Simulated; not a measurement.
# An interface of Pd on InP

This session takes InP and sets out to relax the bulk, strain Pd to the base's plane, then build the interface, and read its line-up and energy.

Method: DFT LDA, scalar-relativistic, plane waves, PAW.

1 further run of the same task is left out (set aside as unsound or not needed).

**What was measured.**

From a printed reference work, data compilation, for a bulk crystal of InP at 291.15 K: lattice constant a 5.86875 Å.

How close the calculation comes is told below.

**1. The structure to begin with**

Symmetry: F-43m, No. 216, cubic system. Conventional cell: a = 5.904 Å, b = 5.904 Å, c = 5.904 Å, α = 90.00°, β = 90.00°, γ = 90.00°. In (site symmetry -43m) is surrounded by 4 P at 2.56 Å. P (site symmetry -43m) is surrounded by 4 In at 2.56 Å.

Structure file:

```
CELL_PARAMETERS angstrom
0.00000 2.95198 2.95198
2.95198 0.00000 2.95198
2.95198 2.95198 0.00000
ATOMIC_POSITIONS crystal
In 0.00000 0.00000 0.00000
P 0.75000 0.75000 0.75000
```

The structure comes from the Materials Project (structure only).

**2. A first look at the start**

input.yaml

```yaml
crystal:
  lattice:
    - [0.0, 2.95197639, 2.95197639]
    - [2.95197639, 0.0, 2.95197639]
    - [2.95197639, 2.95197639, 0.0]
  atoms:
    - { symbol: In, position: [0.0, 0.0, 0.0] }
    - { symbol: P, position: [0.75, 0.75, 0.75] }
basis:
  ecutwfc: 420
kpoints:
  mp_grid: { grid: [6, 6, 6] }
hamiltonian:
  xc: lda
scf:
  occupations: { method: gaussian, width: 0.1 }
output:
  forces: true
  stress: true
  eigenvalues: true
```

The run is started by

```console
dft run input.yaml --threads 8 --pin off --max-ram 20480MiB --backend cpu --events-out ev --progress --plain --runs-dir out
```

The log of the run (excerpt; [...] marks lines left out):

```text
Warning: RAYON_NUM_THREADS=8 ignored (pool sized by the plan → 8); use --threads N
[...]
Pseudopotentials: kind: paw
Pseudopotential: In, paw, valence charge 13, recommended cutoff 420 eV (normal), In.paw
Pseudopotential: P, paw, valence charge 5, recommended cutoff 420 eV (normal), P.paw
Functional definition: SPW92
[...]
Crystal: 2 atoms, lattice volume = 51.448 Å³
Basis set: ecut = 420 eV, 965 PW (Γ)
Bands: 13, of which v1, the nominal top of the filled ones, is band 9 counted from 1 (8 counted from 0)
Symmetry: 24 space group operations
Space group: F-43m (ITA 216), of the structure as read, at distance tolerance 3.7e-5 Å
k-points: 16 of 216 (time reversal used)
[...]
SCF converged after 6 iterations
Free energy (F): -6183.521375 eV
[...]
E sigma→0 (E₀):  -6183.521358 eV
Entropy (-TS):   -0.000035 eV (-0.018 meV/atom)
Fermi energy:    6.667336 eV
[...]
--- Forces (eV/Å), atoms counted from 1 ---
  atom   1  In    -0.00000000     0.00000000    -0.00000000
  atom   2  P      0.00000000     0.00000000    -0.00000000
[...]
--- Stress (GPa, compression-positive) ---
       -2.580653       0.000000      -0.000000
        0.000000      -2.580653       0.000000
       -0.000000       0.000000      -2.580653
  P = ⅓ Tr σ = -2.5807 GPa (-25.807 kbar)
--- Band table (eV; the first three rows and the last of 16) ---
  k-point 0: bands = ["-7.6647", "-7.6647", "-7.6647", "-7.5205", "-7.5205", "-4.9366", "6.4741", "6.4741", "6.4741", "6.8334", "10.4262", "10.4262", "10.4262"]
[...]
```

It took 0.37 s on 8 threads of Arm Neoverse V2, shared host; peak memory 0.33 GiB.

From the probe: pressure -2.6 GPa, largest force 0.00 eV/Å, gap on this mesh 0.36 eV. By this gap the next run takes a mesh of 10×10×10 and a smearing of 0.02 eV.

**3. Full relaxation**

input.yaml, as its differences from that of step 2:

```diff
@@ -11,3 +11,3 @@
 kpoints:
-  mp_grid: { grid: [6, 6, 6] }
+  mp_grid: { grid: [10, 10, 10] }
 hamiltonian:
@@ -15,3 +15,3 @@
 scf:
-  occupations: { method: gaussian, width: 0.1 }
+  occupations: { method: gaussian, width: 0.02 }
 output:
@@ -20 +20,10 @@
   eigenvalues: true
+  write_density: true
+  write_potential: true
+  elf: true
+  volumetric_format: npy
+relax:
+  adjacent_minimum: "off"
+  f_tol: 0.005
+  max_steps: 80
+  cell: { stress_tol: 0.05 }
```

The run is started by

```console
dft run input.yaml --threads 8 --pin off --max-ram 20480MiB --backend cpu --events-out ev --progress --plain --runs-dir out
```

The log of the run:

```text
Warning: RAYON_NUM_THREADS=8 ignored (pool sized by the plan → 8); use --threads N
Engine: dft, aarch64-unknown-linux-gnu
Pseudopotentials: kind: paw
Pseudopotential: In, paw, valence charge 13, recommended cutoff 420 eV (normal), In.paw
Pseudopotential: P, paw, valence charge 5, recommended cutoff 420 eV (normal), P.paw
Functional definition: SPW92
  exchange = slater_x
  correlation = pw_c
Crystal: 2 atoms, lattice volume = 51.448 Å³
Basis set: ecut = 420 eV, 965 PW (Γ)
Bands: 13, of which v1, the nominal top of the filled ones, is band 9 counted from 1 (8 counted from 0)
Symmetry: 24 space group operations
Space group: F-43m (ITA 216), of the structure as read, at distance tolerance 3.7e-5 Å
k-points: 47 of 1000 (time reversal used)
Non-local potential: In, projectors of the file, l = 0: 2, l = 1: 2, l = 2: 2, l = 3: 2
Non-local potential: P, projectors of the file, l = 0: 2, l = 1: 2, l = 2: 2
PAW form: soft (Blöchl's): semilocal exchange-correlation on the pseudo side does not see the compensation charge
PAW frozen core: In, regenerated for the run's functional, and the local potential with it (the file was generated under x = pbe(κ = 0.804, μ = 0.2195149727645171), c = pbe(β = 0.06672455060314922))
PAW frozen core: P, regenerated for the run's functional, and the local potential with it (the file was generated under x = pbe(κ = 0.804, μ = 0.2195149727645171), c = pbe(β = 0.06672455060314922))
PAW one-centre angular grid: In, 590 points (default); XC on 64 Gauss nodes
PAW one-centre angular grid: P, 110 points (default); XC on 64 Gauss nodes
Initial density: superposition of atomic densities (neutral atoms: chi_scale 0, normalization atom), corrected by the library's trained network
Initial wavefunctions: pseudopotential atomic-orbital guess
Functional: x = slater, c = lda
SCF iter   1: F=—  HF=-6183.549707 eV  |F-HF|=—  |Δ(HF+E_count)|=         —  Δρ=8.16e-3  dr2=3.80e-2  ethr=1.77e-3  ⟨swp⟩=6.4  Hψ=4171  notcnv=0
preconditioner: auto → none  [insulator: Δε(μ)=0.298 eV  Ē_g=14.487 eV  σ=0.020 eV  W_gap=1.00  n_scr=14 (ndim 8)  ℏωp=22.0 eV  f_vac=0.023  D(μ)=0.00/eV (n_scr^D=0)  ε∞_Penn≈3.3]
SCF iter   2: F=—  HF=-6183.536893 eV  |F-HF|=—  |Δ(HF+E_count)|=   1.28e-2  Δρ=2.82e-3  dr2=2.42e-3  ethr=2.11e-4  ⟨swp⟩=3.2  Hψ=1372  notcnv=0
SCF iter   3: F=—  HF=-6183.536257 eV  |F-HF|=—  |Δ(HF+E_count)|=   6.36e-4  Δρ=9.07e-4  dr2=4.21e-4  ethr=1.35e-5  ⟨swp⟩=2.3  Hψ=1237  notcnv=0
SCF iter   4: F=—  HF=-6183.536159 eV  |F-HF|=—  |Δ(HF+E_count)|=   9.87e-5  Δρ=2.87e-4  dr2=2.64e-5  ethr=2.34e-6  ⟨swp⟩=2.6  Hψ=943  notcnv=0
SCF iter   5: F=—  HF=-6183.536154 eV  |F-HF|=—  |Δ(HF+E_count)|=   4.81e-6  Δρ=2.03e-5  dr2=2.45e-7  ethr=1.47e-7  ⟨swp⟩=2.4  Hψ=834  notcnv=0
SCF iter   6: F=-6183.536154 eV  HF=-6183.536154 eV  |F-HF|=1.20e-8  |Δ(HF+E_count)|=   3.31e-8  Δρ=5.43e-6  dr2=1.69e-8  ethr=5.56e-10  ⟨swp⟩=11.5  Hψ=4753  notcnv=0
SCF 1 converged in 6 iterations: F = -6183.536154 eV  dr2 = 1.69e-8
relax step   1: F+E_penalty+E_count = -6183.53615388 eV  Δ(F+E_penalty+E_count) = +0.000e0 eV  max|allowed force component| = 2.591e-16 eV/Å  Δτ_max = 0.0000 Å  P = -2.562 GPa  Ω = 51.448 Å³  (6 SCF iters, dr2 threshold 1.00e-7 eV, accepted)
Crystal: 2 atoms, lattice volume = 49.101 Å³
Basis set: ecut = 420 eV, 941 PW (Γ)
Initial density: handed on by an earlier stage of this run
Initial wavefunctions: those handed on with the density
iter 1 solved again at ethr=2.75e-5 eV; its pass at ethr=3.10e-3 eV (dr2=4.96e-3 eV) is discarded
SCF iter   1: F=—  HF=-6183.554158 eV  |F-HF|=—  |Δ(HF+E_count)|=         —  Δρ=2.31e-3  dr2=4.93e-3  ethr=2.75e-5  ⟨swp⟩=2.0  Hψ=4841  notcnv=0
preconditioner: auto → none  [insulator: Δε(μ)=0.639 eV  Ē_g=14.697 eV  σ=0.020 eV  W_gap=1.00  n_scr=14 (ndim 8)  ℏωp=22.5 eV  f_vac=0.003  D(μ)=0.00/eV (n_scr^D=0)  ε∞_Penn≈3.3]
SCF iter   2: F=—  HF=-6183.552630 eV  |F-HF|=—  |Δ(HF+E_count)|=   1.53e-3  Δρ=8.19e-4  dr2=3.52e-4  ethr=2.74e-5  ⟨swp⟩=2.4  Hψ=993  notcnv=0
SCF iter   3: F=—  HF=-6183.552553 eV  |F-HF|=—  |Δ(HF+E_count)|=   7.76e-5  Δρ=3.37e-4  dr2=4.96e-5  ethr=1.96e-6  ⟨swp⟩=3.0  Hψ=1055  notcnv=0
SCF iter   4: F=—  HF=-6183.552550 eV  |F-HF|=—  |Δ(HF+E_count)|=   2.08e-6  Δρ=1.17e-4  dr2=5.40e-6  ethr=2.76e-7  ⟨swp⟩=1.9  Hψ=758  notcnv=0
SCF iter   5: F=-6183.552550 eV  HF=-6183.552550 eV  |F-HF|=1.52e-8  |Δ(HF+E_count)|=   6.33e-7  Δρ=1.90e-5  dr2=1.10e-7  ethr=1.11e-9  ⟨swp⟩=11.7  Hψ=5977  notcnv=0
SCF 2 converged in 5 iterations: F = -6183.552550 eV  dr2 = 1.10e-7
relax step   2: F+E_penalty+E_count = -6183.55254986 eV  Δ(F+E_penalty+E_count) = -1.640e-2 eV  max|allowed force component| = 8.211e-17 eV/Å  Δτ_max = 0.0000 Å  P = +0.531 GPa  Ω = 49.101 Å³  energy of the carried Pulay correction = +5.129e-4 eV  (5 SCF iters, dr2 threshold 2.00e-7 eV, accepted)
Crystal: 2 atoms, lattice volume = 49.489 Å³
iter 1 solved again at ethr=7.85e-7 eV; its pass at ethr=3.10e-3 eV (dr2=1.41e-4 eV) is discarded
SCF iter   1: F=—  HF=-6183.553103 eV  |F-HF|=—  |Δ(HF+E_count)|=         —  Δρ=3.97e-4  dr2=1.50e-4  ethr=7.85e-7  ⟨swp⟩=3.0  Hψ=4532  notcnv=0
preconditioner: auto → none  [insulator: Δε(μ)=0.570 eV  Ē_g=14.679 eV  σ=0.020 eV  W_gap=1.00  n_scr=14 (ndim 8)  ℏωp=22.4 eV  f_vac=0.009  D(μ)=0.00/eV (n_scr^D=0)  ε∞_Penn≈3.3]
SCF iter   2: F=—  HF=-6183.553057 eV  |F-HF|=—  |Δ(HF+E_count)|=   4.67e-5  Δρ=1.38e-4  dr2=1.07e-5  ethr=7.85e-7  ⟨swp⟩=2.0  Hψ=791  notcnv=0
SCF iter   3: F=—  HF=-6183.553054 eV  |F-HF|=—  |Δ(HF+E_count)|=   2.66e-6  Δρ=5.56e-5  dr2=1.40e-6  ethr=5.95e-8  ⟨swp⟩=3.0  Hψ=1103  notcnv=0
SCF iter   4: F=-6183.553054 eV  HF=-6183.553054 eV  |F-HF|=3.18e-8  |Δ(HF+E_count)|=   1.00e-7  Δρ=1.68e-5  dr2=1.12e-7  ethr=1.11e-9  ⟨swp⟩=11.3  Hψ=4942  notcnv=0
SCF 3 converged in 4 iterations: F = -6183.553054 eV  dr2 = 1.12e-7
relax step   3: F+E_penalty+E_count = -6183.55305395 eV  Δ(F+E_penalty+E_count) = -5.041e-4 eV  max|allowed force component| = 1.110e-16 eV/Å  Δτ_max = 0.0000 Å  P = -0.039 GPa  Ω = 49.489 Å³  energy of the carried Pulay correction = +4.265e-4 eV  (4 SCF iters, dr2 threshold 2.00e-7 eV, accepted)
Initial wavefunctions: pseudopotential atomic-orbital guess (no wavefunctions were taken with the density)
iter 1 solved again at ethr=8.75e-7 eV; its pass at ethr=3.10e-3 eV (dr2=1.58e-4 eV) is discarded
SCF iter   1: F=—  HF=-6183.552655 eV  |F-HF|=—  |Δ(HF+E_count)|=         —  Δρ=4.32e-5  dr2=2.00e-7  ethr=8.75e-7  ⟨swp⟩=3.6  Hψ=5957  notcnv=0
eigensolver tolerance schedule: the retry pair's looser diagonalisation over-reported the residual by 787.02 of it (diagonalisation noise at 0.29 of the residual, at the tolerance the schedule requests for it); recorded, not acted on — ethr = c·dr2/N_el stays at c = 1.0e-1
preconditioner: auto → none  [insulator: Δε(μ)=0.574 eV  Ē_g=14.676 eV  σ=0.020 eV  W_gap=1.00  n_scr=14 (ndim 8)  ℏωp=22.4 eV  f_vac=0.007  D(μ)=0.00/eV (n_scr^D=0)  ε∞_Penn≈3.3]
SCF iter   2: F=—  HF=-6183.552653 eV  |F-HF|=—  |Δ(HF+E_count)|=   1.41e-6  Δρ=2.15e-5  dr2=4.35e-8  ethr=1.11e-9  ⟨swp⟩=2.7  Hψ=1080  notcnv=0
SCF iter   3: F=—  HF=-6183.552653 eV  |F-HF|=—  |Δ(HF+E_count)|=   3.53e-8  Δρ=1.49e-6  dr2=7.10e-10  ethr=2.42e-10  ⟨swp⟩=2.3  Hψ=1041  notcnv=0
SCF iter   4: F=—  HF=-6183.552653 eV  |F-HF|=—  |Δ(HF+E_count)|=  1.34e-10  Δρ=4.19e-7  dr2=1.19e-10  ethr=3.95e-12  ⟨swp⟩=3.3  Hψ=1169  notcnv=0
SCF iter   5: F=-6183.552653 eV  HF=-6183.552653 eV  |F-HF|=9.09e-12  |Δ(HF+E_count)|=  2.91e-11  Δρ=1.78e-7  dr2=1.51e-11  ethr=1.00e-12  ⟨swp⟩=7.7  Hψ=3355  notcnv=0
SCF 4 converged in 5 iterations: F = -6183.552653 eV  dr2 = 1.51e-11
relax step   4: F+E_penalty+E_count = -6183.55265327 eV  Δ(F+E_penalty+E_count) = +4.007e-4 eV  max|allowed force component| = 1.249e-16 eV/Å  Δτ_max = 0.0000 Å  P = -0.043 GPa  Ω = 49.489 Å³  stress off target by 4.28e-2 GPa  SCF on the basis re-selected at this cell (its energy is not comparable with the rows above)  (5 SCF iters)
basis re-selected at this cell: Δ(F+E_penalty+E_count) = +4.007e-4 eV, ΔP = -0.004 GPa vs the last step (what re-selecting the basis moved, of the pressure what is left beyond the Pulay correction that the steps carried, after the strain that the cell walked since its last selection, with what the two solves' SCF thresholds leave and, on support functions, any second-order correction that the steps lacked; it is no measure of the basis error at this ecutwfc). This SCF's stress stands 4.28e-2 GPa from its target on what of the cell is left free (relax.cell.stress_tol is 5.00e-2 GPa) and its largest allowed force component is 1.25e-16 eV/Å (relax.f_tol is 5.00e-3 eV/Å): within both
SCF converged after 5 iterations
Free energy (F): -6183.552653 eV
Harris-Foulkes:  -6183.552653 eV  (|F-HF|=9.09e-12)
Internal energy: -6183.552653 eV  (E = F + TS)
E sigma→0 (E₀):  -6183.552653 eV
Fermi energy:    7.246240 eV
--- Per-component energies (eV) ---
  E_band       = -53.800492
  E_kinetic    = 314.918146
  E_local      = -1392.549640  (includes V_loc(G=0)·N_el)
  E_nonlocal   = 405.762694
  E_hartree    = 546.478072
  E_xc         = -274.589789
  E_vxc        = -161.870220  (∫ρ·V_xc dr)
  E_paw        = -4556.361964  (= ΣΔE_a)
  E_vpaw       = -313.017559  (= ΣTr[D̂ρ^β])
  E_aug_tail   = 0.000029  (compensation charges beyond the density's cutoff)
  E_ewald      = -1227.612090
  E_core_change = 0.401888  (= ΣΔE_core)
  E_smearing   = -0.000000  (= −TS)
  E_closure    = 0.000000  (closes the sum)
  Σ components = -6183.552653   (vs F -6183.552653, Δ=0.00e0)
--- Forces (eV/Å), atoms counted from 1 ---
  atom   1  In     0.00000000     0.00000000     0.00000000
  atom   2  P     -0.00000000    -0.00000000    -0.00000000
  max |Σ_I F_I| component: 2.78e-17 eV/Å
--- Stress (GPa, compression-positive) ---
       -0.042827       0.000000      -0.000000
        0.000000      -0.042827       0.000000
        0.000000       0.000000      -0.042827
  P = ⅓ Tr σ = -0.0428 GPa (-0.428 kbar)
--- Band table (eV; the first three rows and the last of 47) ---
  k-point 0: bands = ["-7.2530", "-7.2530", "-7.2530", "-7.0890", "-7.0890", "-4.7169", "6.9588", "6.9588", "6.9588", "7.5329", "10.9163", "10.9163", "10.9163"]
  k-point 1: bands = ["-7.2666", "-7.2478", "-7.2478", "-7.0890", "-7.0890", "-4.5978", "5.7373", "6.8272", "6.8272", "8.3566", "10.9853", "11.1103", "11.1103"]
  k-point 2: bands = ["-7.3006", "-7.2350", "-7.2350", "-7.0879", "-7.0879", "-4.2553", "4.1679", "6.5311", "6.5311", "8.6631", "11.4963", "11.4963", "11.6279"]
  k-point 46: bands = ["-7.4187", "-7.1839", "-7.1498", "-7.1157", "-7.0699", "-2.1367", "1.1454", "3.9403", "3.9585", "10.6220", "10.9206", "12.9998", "13.4132"]
--- Relaxed structure (3 steps of the walk, 3 accepted, 1 SCFs on fresh bases) ---
  F+E_penalty+E_count = -6183.55265327 eV   max|allowed force component| = 1.249e-16 eV/Å   (the final SCF, on the basis selected at the relaxed cell)
  cell:  # Å, volume = 49.4889 Å³
    - [5.09537203289559e-34, 2.91401955237978, 2.91401955237978]
    - [2.91401955237978, 7.439243168027561e-33, 2.91401955237978]
    - [2.91401955237978, 2.91401955237978, 8.152595252632943e-33]
  atoms:
    - { symbol: In, position: [1.3483357224277416e-33, -1.0003781166399372e-33, -1.6093039267685946e-33] }
    - { symbol: P, position: [0.7499999999999999, 0.7499999999999999, 0.7499999999999999] }
```

It took 2.4 s on 8 threads of Arm Neoverse V2, shared host; peak memory 0.41 GiB.

Step by step:

```csv
step,energy from step 1 (eV/cell),largest force component (eV/Å),pressure (GPa),volume (Å³)
1,0.0000,0.0000,-2.56,51.45
2,-0.0164,0.0000,0.53,49.10
3,-0.0169,0.0000,-0.04,49.49
4,-0.0165,0.0000,-0.04,49.49
```

Step 1 is the start. Step 4 repeats the geometry before it on a plane-wave basis chosen anew for that cell, so its energy need not be comparable with the rows above.

Lengths and angles in the start's conventional setting:

|  | before | after | change |
| --- | --- | --- | --- |
| a (Å) | 5.904 | 5.828 | -1.3 % |
| b (Å) | 5.904 | 5.828 | -1.3 % |
| c (Å) | 5.904 | 5.828 | -1.3 % |
| volume (Å³/atom) | 25.72 | 24.74 | -3.8 % |
| shortest distance (Å) | 2.556 | 2.524 | -1.3 % |
| space group (0.01 Å) | F-43m | F-43m | same |

The run keeps the 24 symmetry operations of the start, so it could not have lowered the symmetry.

The maps below are laid out on this run's own conventional cell (a, b, c = 5.828, 5.828, 5.828 Å).

Density in a lattice plane of the grid's cell (edges 5.83 and 5.83 Å, at 0.000 of the third edge), which holds In.

Values in e/Å³, 12 rows by 12 columns:
```
 5.33  2.33  0.37  0.12  0.05  0.03  0.02  0.03  0.05  0.12  0.37  2.33
 0.54  0.37  0.20  0.13  0.09  0.05  0.04  0.05  0.09  0.13  0.20  0.37
 0.12  0.12  0.13  0.14  0.13  0.12  0.12  0.12  0.13  0.14  0.13  0.12
 0.04  0.05  0.09  0.13  0.20  0.37  0.54  0.37  0.20  0.13  0.09  0.05
 0.02  0.03  0.05  0.12  0.37  2.33  5.33  2.33  0.37  0.12  0.05  0.03
 0.02  0.02  0.04  0.12  0.54  5.33 13.02  5.33  0.54  0.12  0.04  0.02
 0.02  0.03  0.05  0.12  0.37  2.33  5.33  2.33  0.37  0.12  0.05  0.03
 0.04  0.05  0.09  0.13  0.20  0.37  0.54  0.37  0.20  0.13  0.09  0.05
 0.12  0.12  0.13  0.14  0.13  0.12  0.12  0.12  0.13  0.14  0.13  0.12
 0.54  0.37  0.20  0.13  0.09  0.05  0.04  0.05  0.09  0.13  0.20  0.37
 5.33  2.33  0.37  0.12  0.05  0.03  0.02  0.03  0.05  0.12  0.37  2.33
13.02  5.33  0.54  0.12  0.04  0.02  0.02  0.02  0.04  0.12  0.54  5.33
```
Columns run along the first of these edges and rows up along the second, over one cell in 12 and 12 even steps from the bottom left corner. Atoms in the plane (fractional): In at (0.00, 0.00), In at (0.50, 0.50).

ELF in the same plane.

Ten even steps from '0' (0.00) to '9' (0.50):
```
002444431100000113444420
234545543110001134554543
454457765321112356775445
444689987532223578998644
345689998654345689998654
223578998644444689987532
112356775445554457765321
001134554543234545543110
000113444420002444431100
000012345410001454321000
000113444420002444431100
001134554543234545543110
112356775445454457765321
223578998644444689987532
345689998654345689998654
444689987532223578998644
554457765321112356775445
234545543110001134554543
002444431100000113444420
001454321000000012345410
```
Columns run along the first of these edges and rows up along the second, over one cell in 24 and 20 even steps from the bottom left corner. Atoms in the plane (fractional): In at (0.00, 0.00), In at (0.50, 0.50).

Both are smooth fields of the valence electrons: close to the nuclei they are not physical.

The highest ELF values outside the cores: 0.89 on the P–In line, 0.8 Å from P.

**4. The bulk's band edges**

input.yaml

```yaml
crystal:
  lattice:
    - [0.0, 2.9140195524, 2.9140195524]
    - [2.9140195524, 0.0, 2.9140195524]
    - [2.9140195524, 2.9140195524, 0.0]
  atoms:
    - { symbol: In, position: [0.0, 0.0, 0.0] }
    - { symbol: P, position: [0.75, 0.75, 0.75] }
basis:
  ecutwfc: 420
kpoints:
  mp_grid: { grid: [10, 10, 10] }
  band_path: { path: [VBM, CBM], npoints: 2 }
hamiltonian:
  xc: lda
scf:
  occupations: { method: gaussian, width: 0.02 }
output:
  forces: true
  stress: true
  eigenvalues: true
```

The run is started by

```console
dft run input.yaml --threads 8 --pin off --max-ram 20480MiB --backend cpu --events-out ev --progress --plain --runs-dir out
```

The log of the run (excerpt; [...] marks lines left out):

```text
[...]
SCF converged after 6 iterations
Free energy (F): -6183.552653 eV
[...]
E sigma→0 (E₀):  -6183.552653 eV
Fermi energy:    7.246237 eV
[...]
--- Forces (eV/Å), atoms counted from 1 ---
  atom   1  In    -0.00000000    -0.00000000    -0.00000000
  atom   2  P      0.00000000     0.00000000     0.00000000
[...]
--- Stress (GPa, compression-positive) ---
       -0.042823      -0.000000       0.000000
        0.000000      -0.042823       0.000000
        0.000000       0.000000      -0.042823
  P = ⅓ Tr σ = -0.0428 GPa (-0.428 kbar)
--- Band table (eV; the first three rows and the last of 47) ---
  k-point 0: bands = ["-7.2531", "-7.2531", "-7.2531", "-7.0890", "-7.0890", "-4.7169", "6.9588", "6.9588", "6.9588", "7.5329", "10.9163", "10.9163", "10.9163"]
[...]
```

Run time: 1.1 s. Hardware: 8 threads of Arm Neoverse V2, shared host; peak memory 0.37 GiB.

It gives the reference energy and the valence top over the mean potential, needed to line up the bands later. Its energy with the smearing taken to zero: -3091.7763 eV/atom.

(Part 1 of 3 ends here.)
